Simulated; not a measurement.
# SiC: stress in a strained cell

Aim: deform SiC (zz strain of -3 %) and compute stress, forces and field gradients with LAPW, PAW and all-electron datasets made for the crystal.

Program: an electronic-structure code. Level of theory: DFT PBE, scalar-relativistic. These are calculated values, not measurements.

**What is known from experiment.**

The hexagonal space group P6₃mc covers several stackings of SiC, so each value below belongs to the polytype named.

For 6H at 292 K, polarised infrared reflectance puts the E1(TO) mode at 797.5 cm⁻¹ and the LO mode for E ⊥ c at a wavelength of 10.26 µm [2]. The TO value is a one-oscillator fit to a gray crystal, with reflectance scaled to a 97% maximum; the colour is linked to impurities that should not affect the main band [2].

For E ∥ c, A1(TO) is fitted at 787.8 cm⁻¹; its position is hard to constrain but clearly below that for E ⊥ c [2]. The corresponding A1(LO) is 966.9 cm⁻¹ with one oscillator and 968.9 cm⁻¹ with four [2]. Compiled 6H dielectric constants along c are 10.03 (static) and 6.70 (high-frequency) [3]. Their ratio, about 1.5, matches the squared LO/TO frequency ratio; this is a consistency check rather than independent support, since static constants of SiC are commonly derived from phonon frequencies by this very relation.

The four-oscillator fit adds weak features at 836.0 (broad), 883.7 and 888.5 cm⁻¹; the source suggests that impurities are connected with the strength of the folded modes [2]. A synthetic moissanite gem shows a further weak mode at 970.0 cm⁻¹ for E ⊥ c, which the source finds consistent with zone folding [2].

Hard X-ray photoemission from n-type 4H wafers, through about 10 nm of annealed SiO₂ on the Si face, gives C 1s at 282.7 eV, alike for four annealing atmospheres [6]. For the N₂-annealed sample, Si 1s lies at 1840.5 ± 0.1 eV, and Si 2s at 151.8 and 151.9 ± 0.1 eV with 6 and 4 keV photons [6]. These energies depend on the Fermi level, so splittings compare better with theory than absolute positions.

Compiled 6H bond lengths are 1.886 Å (three bonds) and 1.894 Å (along the stacking axis) [7]. Compiled cyclotron-resonance masses for 6H are 0.66 ± 0.02 (perpendicular) and 1.85 ± 0.03 m₀ (parallel) for holes, and 0.48 ± 0.02 m₀ for electrons (perpendicular) [8].

The compiled 6H indirect gap, 3.02 eV, is labelled room temperature [4] but matches the known low-temperature excitonic gap. Zero-point motion and exciton binding both place such an edge below a static quasiparticle gap.

Raman lines of a natural 6H grain from siliceous breccia include A1(LO) at 963.0 ± 0.3 cm⁻¹, below both infrared results, and E2(TO) at 762.0 and 783.0 ± 0.3 cm⁻¹ [1]. The E2 lines are unusual, lying some 5 cm⁻¹ below their customary positions.

Several compiled values are doubtful. The 4H c axis of 10.053 Å [3] is roughly 0.3% short. The 6H expansion along a, 4.3 × 10⁻⁶ /K [5], is too high for room temperature, where about 3 × 10⁻⁶ /K is usual. The 4H exciton binding energy of 35 meV [9] compares with a usual 20 meV. The 6H "optical phonon energy" of 0.104 eV [10] falls between the zone-centre TO and LO energies and represents neither.

Sources

[1] "Insight into the structural, elastic and electronic properties of a new orthorhombic 6O-SiC polytype" (2020, doi:10.1038/s41598-020-64415-4)
[2] "Optical properties of silicon carbide for astrophysical applications I. New laboratory infrared reflectance spectra and optical constants" (2008, arXiv:0803.1210)
[3] a printed reference work, on basic parameters of silicon carbide polytypes
[4] a printed reference work, on semiconductor band gaps, excitons and lattice parameters
[5] a printed reference work, on material properties of III-nitride semiconductors and SiC
[6] "Effects of nitridation on SiC/SiO$_2$ structures studied by hard X-ray photoelectron spectroscopy" (2019, arXiv:1912.06592)
[7] a printed reference work, on structural, mechanical and thermal properties of silicon carbide polytypes
[8] a printed reference work, on effective masses and transport in group IV semiconductors
[9] a printed reference work, on zinc oxide ultraviolet photodetectors and wide-gap semiconductors
[10] a printed reference work, on MESFET devices and semiconductor material properties

This is context; the session makes no direct comparison.

## (1) The structure to begin with

The structure is hexagonal, space group P6_3mc (No. 186). Conventional cell: a = 3.076 Å, b = 3.076 Å, c = 5.048 Å, α = 90.00°, β = 90.00°, γ = 120.00°. Si (site symmetry 3m) has 4 C at 1.87 to 1.94 Å as nearest neighbours. C (site symmetry 3m) has 4 Si at 1.87 to 1.94 Å as nearest neighbours.

Structure file:

```
CELL_PARAMETERS angstrom
3.07600 0.00000 0.00000
-1.53800 2.66389 0.00000
0.00000 0.00000 5.04800
ATOMIC_POSITIONS crystal
Si 0.33333 0.66667 0.00000
Si 0.66667 0.33333 0.50000
C 0.33333 0.66667 0.38500
C 0.66667 0.33333 0.88500
```

Atoms are numbered in the order of the input: Si1, Si2, C3, C4.

## (2) The deformed structure

Space group P6_3mc before, P6_3mc after.

## (3) All-electron LAPW

Input file input.yaml:

```yaml
crystal:
  lattice:
    - [3.0759982064, 0.0, 0.0]
    - [-1.5379991032, 2.6638925888, 0.0]
    - [0.0, 0.0, 4.89656]
  atoms:
    - { symbol: Si, position: [0.3333333333, 0.6666666667, 0.0] }
    - { symbol: Si, position: [0.6666666667, 0.3333333333, 0.5] }
    - { symbol: C, position: [0.3333333333, 0.6666666667, 0.385] }
    - { symbol: C, position: [0.6666666667, 0.3333333333, 0.885] }
kpoints:
  mp_grid: { grid: [15, 15, 8] }
  band_path:
    path:
      - [0.0, 0.0, 0.0]
      - [0.5, 0.0, 0.0]
      - [0.3333333333, 0.3333333333, 0.0]
      - [0.0, 0.0, 0.0]
      - [0.0, 0.0, 0.5]
      - [0.5, 0.0, 0.5]
      - [0.3333333333, 0.3333333333, 0.5]
      - [0.0, 0.0, 0.5]
      - [0.5, 0.0, 0.5]
    npoints: 5
scf:
  occupations: { method: fermi_dirac, width: 0.08 }
hamiltonian:
  xc: pbe
  pseudopotentials: { kind: all_electron, lapw: { basis_error: 0.001 } }
output:
  forces: true
  stress: true
  eigenvalues: true
```

On the command line:

```
$ dft run input.yaml --threads 1 --pin off --max-ram 4096MiB --backend cpu --events-out ev --progress --plain --runs-dir out
```

Standard output (excerpt; [...] marks lines left out):

```text
LAPW: plane waves up to 9.704 Å⁻¹, error target 1.0e-3 eV per atom; small_component_spin mean_spin; C in spheres of 0.872 Å, 6 of its electrons in bands, Dirac shells []; Si in spheres of 0.991 Å, 12 of its electrons in bands, Dirac shells []
[...]
Pseudopotentials: kind: all_electron
Pseudopotential: Si, LAPW, valence charge 12, Koelling and Harmon's equation, gaussian nucleus
Pseudopotential: C, LAPW, valence charge 6, Koelling and Harmon's equation, gaussian nucleus
Functional definition: PBE
[...]
Crystal: 4 atoms, lattice volume = 40.123 Å³
Basis set: ecut = 358.7476898707241 eV, 615 PW (Γ), exchange–correlation at level 2
Bands: 22, of which v1, the nominal top of the filled ones, is band 18 counted from 1 (17 counted from 0)
Symmetry: 12 space group operations
Space group: P63mc (ITA 186), of the structure as read, at distance tolerance 3.4e-5 Å
k-points: 135 of 1800 (time reversal used)
[...]
SCF iter   1: F=—  HF=-17862.827647 eV  |F-HF|=—  |Δ(HF+E_count)|=         —  Δρ=1.47e-1  dr2=1.01e1  ethr=2.80e-2  ⟨swp⟩=2.0  Hψ=20870  notcnv=0
[...]
the basis was enlarged: its passes take 452.4 KiB over the memory plan, 1 of 1 planned eigensolver slots
[...]
SCF iter   7: F=-17858.952166 eV  HF=-17858.952166 eV  |F-HF|=1.72e-9  |Δ(HF+E_count)|=   1.67e-7  Δρ=2.79e-6  dr2=1.58e-9  ethr=1.96e-9  ⟨swp⟩=3.0  Hψ=8238  notcnv=0
[...]
NSCF: frozen V_eff on 41 k-points
SCF converged after 7 iterations
Free energy (F): -17858.952166 eV
[...]
E sigma→0 (E₀):  -17858.952166 eV
Entropy (-TS):   -0.000000 eV (-0.000 meV/atom)
Fermi energy:    12.715342 eV
[...]
--- Forces (eV/Å), atoms counted from 1 ---
  atom   1  Si     0.00000000    -0.00000000     0.47360078
  atom   2  Si     0.00000000     0.00000000     0.47360078
  atom   3  C     -0.00000000    -0.00000000    -0.47359819
  atom   4  C     -0.00000000     0.00000000    -0.47359819
[...]
--- Stress (GPa, compression-positive) ---
        6.789018      -0.000000      -0.000000
        0.000000       6.789018      -0.000000
       -0.000000       0.000000      17.980335
  P = ⅓ Tr σ = 10.5195 GPa (105.195 kbar)
--- Band table (eV; the first three rows and the last of 135) ---
  k-point 0: bands = ["-252.1626", "-252.1626", "-121.8867", "-121.8865", "-77.9395", "-77.9374", "-77.9218", "-77.9218", "-77.9214", "-77.9214", "-4.4748", "-0.5898", "2.6618", "9.7434", "9.7434", "11.2020", "11.2020", "11.6141", "15.8881", "17.9216", "17.9216", "18.1899"]
[...]
```

Run time: 53 s. Hardware: 1 thread of Intel Xeon Platinum 8488C (Sapphire Rapids), shared host; peak memory 0.6 GiB.

Result: pressure 10.52 GPa; gap 2.23 eV, indirect from Γ to K; largest force 0.474 eV/Å.

## (4) PAW on the default files

Input file input.yaml:

```yaml
crystal:
  lattice:
    - [3.0759982064, 0.0, 0.0]
    - [-1.5379991032, 2.6638925888, 0.0]
    - [0.0, 0.0, 4.89656]
  atoms:
    - { symbol: Si, position: [0.3333333333, 0.6666666667, 0.0] }
    - { symbol: Si, position: [0.6666666667, 0.3333333333, 0.5] }
    - { symbol: C, position: [0.3333333333, 0.6666666667, 0.385] }
    - { symbol: C, position: [0.6666666667, 0.3333333333, 0.885] }
kpoints:
  mp_grid: { grid: [15, 15, 8] }
scf:
  occupations: { method: fermi_dirac, width: 0.08 }
hamiltonian:
  xc: pbe
  pseudopotentials: { kind: paw }
output:
  forces: true
  stress: true
  eigenvalues: true
  efg: { contact_densities: true }
```

On the command line:

```
$ dft run input.yaml --threads 1 --pin off --max-ram 4096MiB --backend cpu --events-out ev --progress --plain --runs-dir out
```

Standard output:

```text
Engine: dft
Pseudopotentials: kind: paw
Pseudopotential: Si, paw, valence charge 4, recommended cutoff 420 eV (normal)
Pseudopotential: C, paw, valence charge 4, recommended cutoff 420 eV (normal)
Functional definition: PBE
  parameter kappa = 0.804
  parameter beta = 0.06672455060314922
  exchange = pbe_x(kappa = kappa, mu = beta*pi^2/3)
  correlation = pbe_c(beta = beta)
Crystal: 4 atoms, lattice volume = 40.123 Å³
Basis set: ecut = 420 eV, 773 PW (Γ), exchange–correlation on 48×48×72 points (8 copies of the dense FFT grid, shifted against one another)
Bands: 12, of which v1, the nominal top of the filled ones, is band 8 counted from 1 (7 counted from 0)
Symmetry: 12 space group operations
Space group: P63mc (ITA 186), of the structure as read, at distance tolerance 3.4e-5 Å
k-points: 135 of 1800 (time reversal used)
Non-local potential: Si, projectors of the file, l = 0: 2, l = 1: 2, l = 2: 2
Non-local potential: C, projectors of the file, l = 0: 2, l = 1: 2, l = 2: 1
PAW form: soft (Blöchl's): semilocal exchange-correlation on the pseudo side does not see the compensation charge
PAW one-centre angular grid: Si, 110 points (default); XC on 64 Gauss nodes
PAW one-centre angular grid: C, 110 points (default); XC on 64 Gauss nodes
Initial density: superposition of atomic densities (neutral atoms: chi_scale 0, normalization atom), corrected by the library's trained network
Initial wavefunctions: pseudopotential atomic-orbital guess
Functional: x = pbe(κ = 0.804, μ = 0.2195149727645171), c = pbe(β = 0.06672455060314922)
SCF iter   1: F=—  HF=-1774.197172 eV  |F-HF|=—  |Δ(HF+E_count)|=         —  Δρ=2.04e-3  dr2=1.65e-3  ethr=1.77e-3  ⟨swp⟩=5.1  Hψ=10526  notcnv=0
preconditioner: auto → none  [insulator: Δε(μ)=2.207 eV  Ē_g=12.121 eV  σ=0.080 eV  W_gap=1.00  n_scr=2 (ndim 8)  ℏωp=23.4 eV  f_vac=0.000  D(μ)=0.00/eV (n_scr^D=0)  ε∞_Penn≈4.7]
SCF iter   2: F=—  HF=-1774.197345 eV  |F-HF|=—  |Δ(HF+E_count)|=   1.73e-4  Δρ=7.69e-4  dr2=1.21e-4  ethr=1.03e-5  ⟨swp⟩=2.3  Hψ=3763  notcnv=0
SCF iter   3: F=—  HF=-1774.197396 eV  |F-HF|=—  |Δ(HF+E_count)|=   5.14e-5  Δρ=3.51e-4  dr2=1.88e-5  ethr=7.55e-7  ⟨swp⟩=2.1  Hψ=2485  notcnv=0
SCF iter   4: F=—  HF=-1774.197381 eV  |F-HF|=—  |Δ(HF+E_count)|=   1.51e-5  Δρ=7.99e-5  dr2=1.10e-6  ethr=1.18e-7  ⟨swp⟩=2.3  Hψ=2622  notcnv=0
iter 5 did not close the SCF: its close was put off for the readings that it lacked (scf_convergence_deferred on its scf_iter line)
SCF iter   5: F=-1774.197384 eV  HF=-1774.197384 eV  |F-HF|=2.12e-8  |Δ(HF+E_count)|=   2.13e-6  Δρ=8.43e-6  dr2=1.29e-8  ethr=6.89e-9  ⟨swp⟩=2.2  Hψ=2666  notcnv=0
SCF iter   6: F=-1774.197384 eV  HF=-1774.197384 eV  |F-HF|=2.03e-10  |Δ(HF+E_count)|=   2.39e-8  Δρ=8.07e-7  dr2=1.22e-10  ethr=8.05e-11  ⟨swp⟩=2.1  Hψ=5857  notcnv=0
SCF 1 converged in 6 iterations: F = -1774.197384 eV  dr2 = 1.22e-10
SCF converged after 6 iterations
Free energy (F): -1774.197384 eV
Harris-Foulkes:  -1774.197384 eV  (|F-HF|=2.03e-10)
Internal energy: -1774.197384 eV  (E = F + TS)
E sigma→0 (E₀):  -1774.197384 eV
Entropy (-TS):   -0.000000 eV (-0.000 meV/atom)
Fermi energy:    11.398026 eV
--- Per-component energies (eV) ---
  E_band       = 62.614639
  E_kinetic    = 275.073726
  E_local      = -207.188707  (includes V_loc(G=0)·N_el)
  E_nonlocal   = 104.375909
  E_hartree    = 64.691681
  E_xc         = -212.216586
  E_vxc        = -220.319036  (∫ρ·V_xc dr)
  E_paw        = -1224.442190  (= ΣΔE_a)
  E_vpaw       = -18.710709  (= ΣTr[D̂ρ^β])
  E_aug_tail   = 0.000028  (compensation charges beyond the density's cutoff)
  E_ewald      = -574.491246
  E_smearing   = -0.000000  (= −TS)
  E_closure    = 0.000000  (closes the sum)
  Σ components = -1774.197384   (vs F -1774.197384, Δ=0.00e0)
--- Forces (eV/Å), atoms counted from 1 ---
  atom   1  Si    -0.00000000    -0.00000000     0.47313684
  atom   2  Si     0.00000000     0.00000000     0.47313684
  atom   3  C     -0.00000000    -0.00000000    -0.47314325
  atom   4  C      0.00000000     0.00000000    -0.47314325
  max |Σ_I F_I| component: 1.28e-5 eV/Å
--- Stress (GPa, compression-positive) ---
        6.785576       0.000000       0.000000
        0.000000       6.785576       0.000000
        0.000000       0.000000      17.963548
  P = ⅓ Tr σ = 10.5116 GPa (105.116 kbar)
--- PAW observables at the nuclei: V_zz in 10²¹ V/m², potentials from the cell's mean, atoms counted from 1 ---
  atom   1  Si V_zz =    +0.746155   η = 0.0000   by run symmetry: allowed
            electrostatic potential = -1362.720441 V   contact ρ = 12806.936436 e/Å³
  atom   2  Si V_zz =    +0.746155   η = 0.0000   by run symmetry: allowed
            electrostatic potential = -1362.720441 V   contact ρ = 12806.936436 e/Å³
  atom   3  C  V_zz =    -0.189871   η = 0.0000   by run symmetry: allowed
            electrostatic potential = -419.316553 V   contact ρ = 866.859320 e/Å³
  atom   4  C  V_zz =    -0.189871   η = 0.0000   by run symmetry: allowed
            electrostatic potential = -419.316553 V   contact ρ = 866.859320 e/Å³
--- Band table (eV; the first three rows and the last of 135) ---
  k-point 0: bands = ["-5.7929", "-1.9076", "1.3453", "8.4259", "8.4259", "9.8826", "9.8826", "10.2958", "14.5694", "16.6096", "16.6096", "16.8610"]
  k-point 1: bands = ["-5.7109", "-2.2853", "1.8522", "8.4732", "8.4732", "9.8178", "9.8178", "9.8756", "14.6479", "16.6260", "16.6260", "17.0867"]
  k-point 2: bands = ["-5.4664", "-3.0426", "2.9921", "8.6110", "8.6110", "8.8099", "9.6371", "9.6371", "14.8828", "16.7110", "16.7110", "17.0715"]
  k-point 134: bands = ["-0.8965", "-0.8965", "2.0786", "2.0786", "4.2117", "4.2117", "8.5504", "8.5504", "15.4161", "15.4161", "16.4446", "16.4446"]
```

Wall time 5.2 s (1 thread of Intel Xeon Platinum 8488C (Sapphire Rapids), shared host); peak memory 0.42 GiB.

In short: pressure 10.51 GPa; gap on the k mesh 2.23 eV; largest force 0.473 eV/Å; Vzz Si1 0.75 (η = 0.00), C3 -0.19 (η = 0.00) (10²¹ V/m²).

[end of part 1 of 2]
